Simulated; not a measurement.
# SiC: random displacements

Aim: for SiC, see what random moves of the atoms cost.

Program: an electronic-structure code. Level of theory: DFT r2SCAN, scalar-relativistic, plane waves, PAW. These are calculated values, not measurements.

**What is known from experiment.**

The hexagonal space group P6₃mc covers several stackings of SiC, so each value below belongs to the polytype named.

For 6H at 292 K, polarised infrared reflectance puts the E1(TO) mode at 797.5 cm⁻¹ and the LO mode for E ⊥ c at a wavelength of 10.26 µm [2]. The TO value is a one-oscillator fit to a gray crystal, with reflectance scaled to a 97% maximum; the colour is linked to impurities that should not affect the main band [2].

For E ∥ c, A1(TO) is fitted at 787.8 cm⁻¹; its position is hard to constrain but clearly below that for E ⊥ c [2]. The corresponding A1(LO) is 966.9 cm⁻¹ with one oscillator and 968.9 cm⁻¹ with four [2]. Compiled 6H dielectric constants along c are 10.03 (static) and 6.70 (high-frequency) [3]. Their ratio, about 1.5, matches the squared LO/TO frequency ratio; this is a consistency check rather than independent support, since static constants of SiC are commonly derived from phonon frequencies by this very relation.

The four-oscillator fit adds weak features at 836.0 (broad), 883.7 and 888.5 cm⁻¹; the source suggests that impurities are connected with the strength of the folded modes [2]. A synthetic moissanite gem shows a further weak mode at 970.0 cm⁻¹ for E ⊥ c, which the source finds consistent with zone folding [2].

Hard X-ray photoemission from n-type 4H wafers, through about 10 nm of annealed SiO₂ on the Si face, gives C 1s at 282.7 eV, alike for four annealing atmospheres [6]. For the N₂-annealed sample, Si 1s lies at 1840.5 ± 0.1 eV, and Si 2s at 151.8 and 151.9 ± 0.1 eV with 6 and 4 keV photons [6]. These energies depend on the Fermi level, so splittings compare better with theory than absolute positions.

Compiled 6H bond lengths are 1.886 Å (three bonds) and 1.894 Å (along the stacking axis) [7]. Compiled cyclotron-resonance masses for 6H are 0.66 ± 0.02 (perpendicular) and 1.85 ± 0.03 m₀ (parallel) for holes, and 0.48 ± 0.02 m₀ for electrons (perpendicular) [8].

The compiled 6H indirect gap, 3.02 eV, is labelled room temperature [4] but matches the known low-temperature excitonic gap. Zero-point motion and exciton binding both place such an edge below a static quasiparticle gap.

Raman lines of a natural 6H grain from siliceous breccia include A1(LO) at 963.0 ± 0.3 cm⁻¹, below both infrared results, and E2(TO) at 762.0 and 783.0 ± 0.3 cm⁻¹ [1]. The E2 lines are unusual, lying some 5 cm⁻¹ below their customary positions.

Several compiled values are doubtful. The 4H c axis of 10.053 Å [3] is roughly 0.3% short. The 6H expansion along a, 4.3 × 10⁻⁶ /K [5], is too high for room temperature, where about 3 × 10⁻⁶ /K is usual. The 4H exciton binding energy of 35 meV [9] compares with a usual 20 meV. The 6H "optical phonon energy" of 0.104 eV [10] falls between the zone-centre TO and LO energies and represents neither.

Sources

[1] "Insight into the structural, elastic and electronic properties of a new orthorhombic 6O-SiC polytype" (2020, doi:10.1038/s41598-020-64415-4)
[2] "Optical properties of silicon carbide for astrophysical applications I. New laboratory infrared reflectance spectra and optical constants" (2008, arXiv:0803.1210)
[3] a printed reference work, on basic parameters of silicon carbide polytypes
[4] a printed reference work, on semiconductor band gaps, excitons and lattice parameters
[5] a printed reference work, on material properties of III-nitride semiconductors and SiC
[6] "Effects of nitridation on SiC/SiO$_2$ structures studied by hard X-ray photoelectron spectroscopy" (2019, arXiv:1912.06592)
[7] a printed reference work, on structural, mechanical and thermal properties of silicon carbide polytypes
[8] a printed reference work, on effective masses and transport in group IV semiconductors
[9] a printed reference work, on zinc oxide ultraviolet photodetectors and wide-gap semiconductors
[10] a printed reference work, on MESFET devices and semiconductor material properties

The runs below aren't set against these values.

### Step 1. Starting point

Symmetry: P6_3mc, No. 186, hexagonal system. The conventional cell has a = 3.076 Å, b = 3.076 Å, c = 10.071 Å, α = 90.00°, β = 90.00°, γ = 120.00°. Si (site symmetry 3m) has 4 C at 1.88 to 1.89 Å in its first shell of neighbours. C (site symmetry 3m) has 4 Si at 1.88 to 1.89 Å in its first shell of neighbours.

Structure file:

```cif
data_structure
_symmetry_space_group_name_H-M 'P6_3mc'
_symmetry_Int_Tables_number 186
_cell_length_a 3.0757
_cell_length_b 3.0757
_cell_length_c 10.0706
_cell_angle_alpha 90.000
_cell_angle_beta 90.000
_cell_angle_gamma 120.000
_cell_volume 82.50
loop_
_atom_site_label
_atom_site_type_symbol
_atom_site_symmetry_multiplicity
_atom_site_Wyckoff_symbol
_atom_site_fract_x
_atom_site_fract_y
_atom_site_fract_z
_atom_site_occupancy
Si1 Si 2 b 0.66667 0.33333 0.93784 1
Si2 Si 2 a 0.00000 0.00000 0.68789 1
C1 C 2 b 0.66667 0.33333 0.74980 1
C2 C 2 a 0.00000 0.00000 0.50046 1
```

It goes back to an entry of the Materials Project.

The cell is taken as given, not relaxed at this level.

### Step 2. The reference cell

Reference values: F = -3565.3357 eV; pressure 0.42 GPa; largest force 0.003 eV/Å; gap on the mesh 2.60 eV. It was computed beforehand with the settings of the runs below.

### Step 3. Next: random displacements

All atoms are moved at random with no net shift, in some cells together with a random strain.

### Step 4. rms move = 0.172 Å

input.yaml reads:

```yaml
crystal:
  lattice:
    - [2.9384316691, 0.1050222245, 0.157595633]
    - [-1.3782639202, 2.6101349792, 0.030018568]
    - [0.5160103149, 0.4114128617, 10.0600358906]
  atoms:
    - { symbol: Si, position: [0.6399856166, 0.3217570048, 0.9329125557] }
    - { symbol: Si, position: [0.3045432715, 0.6214436291, 0.4077016435] }
    - { symbol: Si, position: [0.0649139748, 0.0270178209, 0.7077589469] }
    - { symbol: Si, position: [-0.0385829251, -0.0337259899, 0.1991138666] }
    - { symbol: C, position: [0.639281883, 0.3318543745, 0.7485416868] }
    - { symbol: C, position: [0.3682504028, 0.6969331792, 0.2523922892] }
    - { symbol: C, position: [0.0276910102, 0.0249711818, 0.5022279505] }
    - { symbol: C, position: [-0.0060832339, 0.0097487996, 0.0013490608] }
basis:
  ecutwfc: 500
kpoints:
  mp_grid: { grid: [12, 12, 4] }
hamiltonian:
  xc: r2scan
scf:
  occupations: { method: gaussian, width: 0.05 }
output:
  forces: true
  stress: true
  eigenvalues: true
```

The run is started by

```sh
dft run input.yaml --threads 2 --pin off --max-ram 5120MiB --backend cpu --events-out ev --progress --plain --runs-dir out
```

Output:

```text
Warning: RAYON_NUM_THREADS=2 ignored (pool sized by the plan → 2); use --threads N
Engine: dft, x86_64-unknown-linux-gnu
Pseudopotentials: kind: paw
Pseudopotential: Si, paw, valence charge 4, recommended cutoff 500 eV (meta_gga), Si.paw
Pseudopotential: C, paw, valence charge 4, recommended cutoff 500 eV (meta_gga), C.paw
Functional definition: r2SCAN
  parameter k0 = 0.174
  parameter k1 = 0.065
  parameter a1 = 4.9479
  exchange = r2scan_x(k0 = k0, k1 = k1, a1 = a1)
  correlation = r2scan_c
Crystal: 8 atoms, lattice volume = 78.277 Å³
Basis set: ecut = 500 eV, 1997 PW (Γ), exchange–correlation on 96×96×300 points (64 copies of the dense FFT grid, shifted against one another)
Bands: 24, of which v1, the nominal top of the filled ones, is band 16 counted from 1 (15 counted from 0)
Symmetry: 1 space group operations
Space group: P1 (ITA 1), of the structure as read, at distance tolerance 4.3e-5 Å
k-points: 292 of 576 (time reversal used)
Non-local potential: Si, projectors of the file, l = 0: 2, l = 1: 2, l = 2: 2
Non-local potential: C, projectors of the file, l = 0: 2, l = 1: 2, l = 2: 1
PAW form: soft (Blöchl's): semilocal exchange-correlation on the pseudo side does not see the compensation charge
PAW frozen core: Si, regenerated for the run's functional (the file was generated under x = pbe(κ = 0.804, μ = 0.2195149727645171), c = pbe(β = 0.06672455060314922))
PAW frozen core: C, regenerated for the run's functional (the file was generated under x = pbe(κ = 0.804, μ = 0.2195149727645171), c = pbe(β = 0.06672455060314922))
PAW one-centre angular grid: Si, 302 points (default); XC on 160 Gauss nodes
PAW one-centre angular grid: C, 302 points (default); XC on 239 of its mesh's 2573 points in the sphere
Initial density: superposition of atomic densities (neutral atoms: chi_scale 0, normalization atom), corrected by the library's trained network
Initial wavefunctions: pseudopotential atomic-orbital guess
Functional: x = r2scan, c = r2scan; τ floored in thin density (d = 2e-4 eV/Å³)
SCF iter   1: F=—  HF=-3558.783125 eV  |F-HF|=—  |Δ(HF+E_count)|=         —  Δρ=7.59e-3  dr2=5.63e-2  dr2_τ=1.03e0  ethr=1.77e-3  ⟨swp⟩=6.7  Hψ=41650  notcnv=0  defer=80
preconditioner: auto → none  [metal: Δε(μ)=0.037 eV  Ē_g=12.724 eV  σ=0.050 eV  W_gap=0.39  n_scr=6 (ndim 8)  ℏωp=23.7 eV  f_vac=0.000  D(μ)=0.59/eV (n_scr^D=2)  sad-step TF]
SCF iter   2: F=—  HF=-3558.960564 eV  |F-HF|=—  |Δ(HF+E_count)|=   1.77e-1  Δρ=5.93e-3  dr2=3.54e-2  dr2_τ=2.61e-4  ethr=1.76e-4  ⟨swp⟩=2.0  Hψ=15592  notcnv=0  defer=769
SCF iter   3: F=—  HF=-3558.961323 eV  |F-HF|=—  |Δ(HF+E_count)|=   7.58e-4  Δρ=3.81e-3  dr2=5.35e-2  dr2_τ=1.02e-3  ethr=1.11e-4  ⟨swp⟩=2.4  Hψ=11854  notcnv=0  defer=769
SCF iter   4: F=—  HF=-3558.955951 eV  |F-HF|=—  |Δ(HF+E_count)|=   5.37e-3  Δρ=2.61e-3  dr2=1.23e-2  dr2_τ=2.57e-4  ethr=1.11e-4  ⟨swp⟩=2.4  Hψ=10818  notcnv=0  defer=757
SCF iter   5: F=—  HF=-3558.954624 eV  |F-HF|=—  |Δ(HF+E_count)|=   1.33e-3  Δρ=8.27e-4  dr2=4.90e-4  dr2_τ=1.58e-5  ethr=3.86e-5  ⟨swp⟩=2.4  Hψ=9927  notcnv=0  defer=754
SCF iter   6: F=—  HF=-3558.954729 eV  |F-HF|=—  |Δ(HF+E_count)|=   1.05e-4  Δρ=4.31e-4  dr2=1.02e-3  dr2_τ=1.24e-5  ethr=1.53e-6  ⟨swp⟩=2.0  Hψ=10297  notcnv=0  defer=754
SCF iter   7: F=—  HF=-3558.954589 eV  |F-HF|=—  |Δ(HF+E_count)|=   1.40e-4  Δρ=1.42e-4  dr2=3.73e-5  dr2_τ=1.53e-6  ethr=1.53e-6  ⟨swp⟩=2.0  Hψ=7953  notcnv=0  defer=754
SCF iter   8: F=—  HF=-3558.954587 eV  |F-HF|=—  |Δ(HF+E_count)|=   1.77e-6  Δρ=5.54e-5  dr2=3.09e-6  dr2_τ=1.33e-7  ethr=1.17e-7  ⟨swp⟩=2.2  Hψ=9281  notcnv=0  defer=753
SCF iter   9: F=—  HF=-3558.954588 eV  |F-HF|=—  |Δ(HF+E_count)|=   7.59e-7  Δρ=1.78e-5  dr2=1.68e-7  dr2_τ=8.67e-9  ethr=9.65e-9  ⟨swp⟩=2.6  Hψ=11050  notcnv=0  defer=753
SCF iter  10: F=-3558.954588 eV  HF=-3558.954588 eV  |F-HF|=3.30e-9  |Δ(HF+E_count)|=   1.10e-7  Δρ=4.67e-6  dr2=1.04e-8  dr2_τ=1.40e-9  ethr=3.13e-10  ⟨swp⟩=10.8  Hψ=33042  notcnv=0
SCF 1 converged in 10 iterations: F = -3558.954588 eV  dr2 = 1.04e-8
SCF converged after 10 iterations
Free energy (F): -3558.954588 eV
Harris-Foulkes:  -3558.954588 eV  (|F-HF|=3.30e-9)
Internal energy: -3558.953811 eV  (E = F + TS)
E sigma→0 (E₀):  -3558.954200 eV
Entropy (-TS):   -0.000777 eV (-0.097 meV/atom)
Fermi energy:    12.311803 eV
--- Per-component energies (eV) ---
  E_band       = 115.996087
  E_kinetic    = 562.341747
  E_local      = -433.753089  (includes V_loc(G=0)·N_el)
  E_nonlocal   = 209.284935
  E_hartree    = 137.745176
  E_xc         = -410.639412
  E_vxc        = -482.028577  (∫ρ·V_xc dr)
  E_paw        = -2482.749777  (= ΣΔE_a)
  E_vpaw       = -38.176648  (= ΣTr[D̂ρ^β])
  E_aug_tail   = 0.000036  (compensation charges beyond the density's cutoff)
  E_vtau       = 22.837870  (kinetic-family band-sum trace: ∫τ·v_τ [+ j·A + Jᵃ·Aᵃ] dr)
  E_ewald      = -1140.778601
  E_core_change = -0.404827  (= ΣΔE_core)
  E_smearing   = -0.000777  (= −TS)
  E_closure    = -0.000000  (closes the sum)
  Σ components = -3558.954588   (vs F -3558.954588, Δ=0.00e0)
--- Forces (eV/Å), atoms counted from 1 ---
  atom   1  Si     0.90656854     1.52806347     1.96962115
  atom   2  Si    -0.67703491     1.32197426    15.34763555
  atom   3  Si    -5.57900368    -3.25977274    -6.78409705
  atom   4  Si     5.72324530     4.61426163    -5.34402912
  atom   5  C      5.60327016     3.42172858     3.23841303
  atom   6  C     -5.96921692    -4.26522185    -7.68707330
  atom   7  C      0.92412834    -1.76492605    -1.46075835
  atom   8  C     -0.93197165    -1.59613067     0.72029762
  max |Σ_I F_I| component: 2.34e-5 eV/Å
--- Stress (GPa, compression-positive) ---
       46.336745       4.096130     -16.278894
        4.096135      17.114236     -18.871182
      -16.278896     -18.871188      28.358584
  P = ⅓ Tr σ = 30.6032 GPa (306.032 kbar)
--- Band table (eV; the first three rows and the last of 292) ---
  k-point 0: bands = ["-7.4622", "-6.6039", "-4.5171", "-2.3208", "0.6898", "4.4364", "5.9649", "6.5295", "7.2158", "8.5192", "9.0836", "9.3119", "10.1062", "10.4783", "11.2831", "12.8862", "14.6661", "15.7167", "16.3772", "16.6766", "17.1924", "17.6284", "18.1410", "18.3440"]
  k-point 1: bands = ["-7.4445", "-6.6538", "-4.3791", "-2.5674", "1.1380", "3.5939", "6.3569", "6.8781", "7.3150", "8.5236", "9.0812", "9.2887", "9.7510", "10.4697", "11.2802", "12.8847", "14.7499", "15.6826", "16.3382", "16.7529", "17.2084", "17.6739", "17.9799", "18.4486"]
  k-point 2: bands = ["-7.4252", "-6.7032", "-4.2147", "-2.8212", "1.8780", "2.6538", "6.4001", "7.0951", "7.8867", "8.5642", "8.9504", "9.1299", "9.4155", "10.4660", "11.2779", "12.8833", "14.8348", "15.6405", "16.2986", "16.8994", "17.1349", "17.7058", "17.8983", "18.5677"]
  k-point 291: bands = ["-4.0211", "-3.0155", "-1.4397", "-0.5033", "1.0753", "1.4052", "2.5569", "3.5287", "5.0578", "5.2618", "5.4379", "6.8151", "7.3533", "7.6571", "8.2180", "9.7552", "11.9255", "12.4723", "13.2279", "13.6376", "15.3513", "16.1573", "17.5491", "18.3517"]
```

Run time: 1.8 min. Hardware: 2 threads of Intel Xeon at 2.50GHz (Skylake/Cascade Lake), shared host; peak memory 0.93 GiB.

### Step 5. rms move = 0.108 Å

input.yaml reads:

```yaml
crystal:
  lattice:
    - [3.118317653, 0.0098588096, -0.0283820866]
    - [-1.5506208469, 2.6606498582, 0.003238305]
    - [-0.0929305536, -0.0414101003, 9.8446343361]
  atoms:
    - { symbol: Si, position: [0.6627906151, 0.3356344655, 0.9389632179] }
    - { symbol: Si, position: [0.3439106128, 0.6474318308, 0.4315402618] }
    - { symbol: Si, position: [-0.0174126212, 0.0047420226, 0.6790052319] }
    - { symbol: Si, position: [0.0381921329, 2.188e-06, 0.1887380485] }
    - { symbol: C, position: [0.6516362826, 0.3537623154, 0.7463940724] }
    - { symbol: C, position: [0.3150047099, 0.6983690721, 0.2606137949] }
    - { symbol: C, position: [-0.0072177336, -0.0117319081, 0.5011164468] }
    - { symbol: C, position: [0.0130960015, -0.0282099863, 0.0056269258] }
basis:
  ecutwfc: 500
kpoints:
  mp_grid: { grid: [12, 12, 4] }
hamiltonian:
  xc: r2scan
scf:
  occupations: { method: gaussian, width: 0.05 }
output:
  forces: true
  stress: true
  eigenvalues: true
```

The run is started by

```sh
dft run input.yaml --threads 2 --pin off --max-ram 5120MiB --backend cpu --events-out ev --progress --plain --runs-dir out
```

Output:

```text
[... 38 lines left out ...]
SCF 1 converged in 9 iterations: F = -3563.870098 eV  dr2 = 4.65e-9
SCF converged after 9 iterations
Free energy (F): -3563.870098 eV
Harris-Foulkes:  -3563.870098 eV  (|F-HF|=4.70e-9)
Internal energy: -3563.870098 eV  (E = F + TS)
E sigma→0 (E₀):  -3563.870098 eV
Fermi energy:    10.952302 eV
--- Per-component energies (eV) ---
  E_band       = 104.503107
  E_kinetic    = 549.268403
  E_local      = -427.109465  (includes V_loc(G=0)·N_el)
  E_nonlocal   = 203.809723
  E_hartree    = 134.931181
  E_xc         = -406.942619
  E_vxc        = -476.667160  (∫ρ·V_xc dr)
  E_paw        = -2481.651323  (= ΣΔE_a)
  E_vpaw       = -37.070818  (= ΣTr[D̂ρ^β])
  E_aug_tail   = 0.000035  (compensation charges beyond the density's cutoff)
  E_vtau       = 22.409621  (kinetic-family band-sum trace: ∫τ·v_τ [+ j·A + Jᵃ·Aᵃ] dr)
  E_ewald      = -1135.771205
  E_core_change = -0.404827  (= ΣΔE_core)
  E_smearing   = -0.000000  (= −TS)
  E_closure    = -0.000000  (closes the sum)
  Σ components = -3563.870098   (vs F -3563.870098, Δ=0.00e0)
--- Forces (eV/Å), atoms counted from 1 ---
  atom   1  Si     0.96626076    -1.32957719    -0.85311063
  atom   2  Si    -1.01370417     0.30203361     4.58106238
  atom   3  Si    -0.10013845     0.61501825     2.82053116
  atom   4  Si    -4.24167327     2.06954731     0.44887565
  atom   5  C      0.39895379    -0.85512877     0.28654878
  atom   6  C      4.26145911    -2.34302590    -3.91449875
  atom   7  C      0.82179931    -0.12374483    -2.50985003
  atom   8  C     -1.09298634     1.66486023    -0.85957055
  max |Σ_I F_I| component: 2.93e-5 eV/Å
--- Stress (GPa, compression-positive) ---
       -3.964967      -2.594689       7.725628
       -2.594689       0.729941      -1.208205
        7.725619      -1.208214      27.802456
  P = ⅓ Tr σ = 8.1891 GPa (81.891 kbar)
--- Band table (eV; the first three rows and the last of 292) ---
  k-point 0: bands = ["-6.9054", "-5.6062", "-5.3852", "-2.7824", "0.4123", "4.8842", "5.0750", "7.5662", "7.9226", "8.4147", "8.9934", "9.1955", "9.2334", "9.3658", "9.7738", "9.9014", "14.6374", "15.3199", "15.9573", "16.2513", "16.5260", "16.6547", "16.9351"]
  k-point 1: bands = ["-6.8430", "-6.0351", "-4.8145", "-3.1556", "0.9191", "3.5086", "6.4083", "7.5874", "7.9332", "8.3876", "8.8242", "9.0112", "9.2765", "9.4019", "9.7464", "9.8546", "14.6683", "15.2212", "16.0628", "16.3094", "16.5887", "16.6889", "16.9551"]
  k-point 2: bands = ["-6.7475", "-6.2855", "-4.2556", "-3.6999", "1.8405", "2.3429", "7.2343", "7.8482", "7.9400", "8.1336", "8.3617", "8.9270", "9.3273", "9.4892", "9.7176", "9.7903", "14.7080", "15.1264", "16.1498", "16.3839", "16.6662", "16.7164", "16.9611"]
  k-point 291: bands = ["-3.3287", "-3.2626", "-2.6196", "-1.6187", "0.8315", "1.3840", "2.0058", "2.3417", "5.3319", "5.7716", "6.1150", "6.2086", "6.3662", "7.4111", "7.8944", "8.3400", "12.1668", "12.7559", "14.2524", "14.6958", "15.7928", "16.3545", "17.2592"]
```

Wall time 99 s (2 threads of Intel Xeon at 2.50GHz (Skylake/Cascade Lake), shared host); peak memory 0.93 GiB.

### Step 6. Point rms move = 0.216 Å

input.yaml reads:

```yaml
crystal:
  lattice:
    - [3.0756941497, 0.0, 0.0]
    - [-1.5378470748, 2.6636292679, 0.0]
    - [0.0, 0.0, 10.07064648]
  atoms:
    - { symbol: Si, position: [0.6916866943, 0.3851053021, 0.9481438749] }
    - { symbol: Si, position: [0.3337256367, 0.7064293152, 0.4423477182] }
    - { symbol: Si, position: [0.0422576056, 0.0829914075, 0.6794767972] }
    - { symbol: Si, position: [-0.0499210262, -0.0602591332, 0.1776763798] }
    - { symbol: C, position: [0.6421864637, 0.3049664441, 0.7763891391] }
    - { symbol: C, position: [0.36511494, 0.72097277, 0.2515578491] }
    - { symbol: C, position: [-0.0231469351, -0.0433148566, 0.4880840725] }
    - { symbol: C, position: [-0.0019033789, -0.096891249, -0.0116778308] }
basis:
  ecutwfc: 500
kpoints:
  mp_grid: { grid: [12, 12, 4] }
hamiltonian:
  xc: r2scan
scf:
  occupations: { method: gaussian, width: 0.05 }
output:
  forces: true
  stress: true
  eigenvalues: true
```

The run is started by

```sh
dft run input.yaml --threads 2 --pin off --max-ram 5120MiB --backend cpu --events-out ev --progress --plain --runs-dir out
```

Output:

```text
[... 38 lines left out ...]
SCF 1 converged in 10 iterations: F = -3558.650304 eV  dr2 = 1.79e-8
SCF converged after 10 iterations
Free energy (F): -3558.650304 eV
Harris-Foulkes:  -3558.650304 eV  (|F-HF|=1.24e-9)
Internal energy: -3558.649942 eV  (E = F + TS)
E sigma→0 (E₀):  -3558.650123 eV
Entropy (-TS):   -0.000362 eV (-0.045 meV/atom)
Fermi energy:    11.220952 eV
--- Per-component energies (eV) ---
  E_band       = 101.405822
  E_kinetic    = 551.000374
  E_local      = -446.057751  (includes V_loc(G=0)·N_el)
  E_nonlocal   = 207.860117
  E_hartree    = 140.010311
  E_xc         = -406.882335
  E_vxc        = -476.806602  (∫ρ·V_xc dr)
  E_paw        = -2481.933169  (= ΣΔE_a)
  E_vpaw       = -37.231218  (= ΣTr[D̂ρ^β])
  E_aug_tail   = 0.000034  (compensation charges beyond the density's cutoff)
  E_vtau       = 22.620737  (kinetic-family band-sum trace: ∫τ·v_τ [+ j·A + Jᵃ·Aᵃ] dr)
  E_ewald      = -1122.242698
  E_core_change = -0.404827  (= ΣΔE_core)
  E_smearing   = -0.000362  (= −TS)
  E_closure    = -0.000000  (closes the sum)
  Σ components = -3558.650304   (vs F -3558.650304, Δ=0.00e0)
--- Forces (eV/Å), atoms counted from 1 ---
  atom   1  Si    -1.13386123   -18.78180985    -5.39534792
  atom   2  Si     2.53380945    -3.57505670    -4.11513416
  atom   3  Si    -0.44980386    -2.12231204     4.22865651
  atom   4  Si     2.60064713     2.44251544     0.73584411
  atom   5  C      0.48805432     1.02217917    -7.64647104
  atom   6  C     -2.23380760    -2.61106364    -0.10908805
  atom   7  C     -2.26108813     4.51811602     3.95413430
  atom   8  C      0.45604333    19.10736595     8.34742415
  max |Σ_I F_I| component: 6.57e-5 eV/Å
--- Stress (GPa, compression-positive) ---
       12.968255       4.407748      -0.153140
        4.407750      39.999736      13.112556
       -0.153141      13.112559       6.229896
  P = ⅓ Tr σ = 19.7326 GPa (197.326 kbar)
--- Band table (eV; the first three rows and the last of 292) ---
  k-point 0: bands = ["-7.1225", "-6.3992", "-4.9624", "-2.9862", "0.2771", "4.4074", "4.8401", "6.3967", "6.7040", "8.2501", "8.4139", "9.0431", "9.4955", "9.7287", "10.5957", "11.2930", "14.1869", "14.8112", "15.3492", "15.7946", "16.1281", "16.1987", "16.6421", "17.2777"]
  k-point 1: bands = ["-7.0657", "-6.5420", "-4.6997", "-3.3045", "0.7435", "3.1875", "5.9260", "6.3976", "6.8314", "8.2162", "8.4052", "8.8325", "9.3859", "9.6859", "10.5936", "11.3056", "14.2457", "14.7488", "15.4350", "15.8390", "16.1278", "16.3342", "16.6412", "17.1828"]
  k-point 2: bands = ["-6.9713", "-6.7070", "-4.3009", "-3.7532", "1.6395", "2.0416", "6.3393", "6.4008", "7.4486", "7.8917", "8.3724", "8.5101", "9.3487", "9.6595", "10.5925", "11.3151", "14.3147", "14.6675", "15.5251", "15.9037", "16.1567", "16.4073", "16.7591", "16.9416"]
  k-point 291: bands = ["-3.8666", "-3.6548", "-2.2614", "-1.4562", "0.1014", "1.5541", "1.6241", "2.3995", "4.8818", "5.4821", "5.8113", "6.0188", "6.5080", "7.1726", "8.4811", "9.3237", "11.2111", "12.0639", "13.4769", "14.3747", "15.3074", "15.5923", "16.4640", "16.9365"]
```

Run time: 1.8 min. Hardware: 2 threads of Intel Xeon at 2.50GHz (Skylake/Cascade Lake), shared host; peak memory 0.94 GiB.

(Part 1 of 2 ends here.)
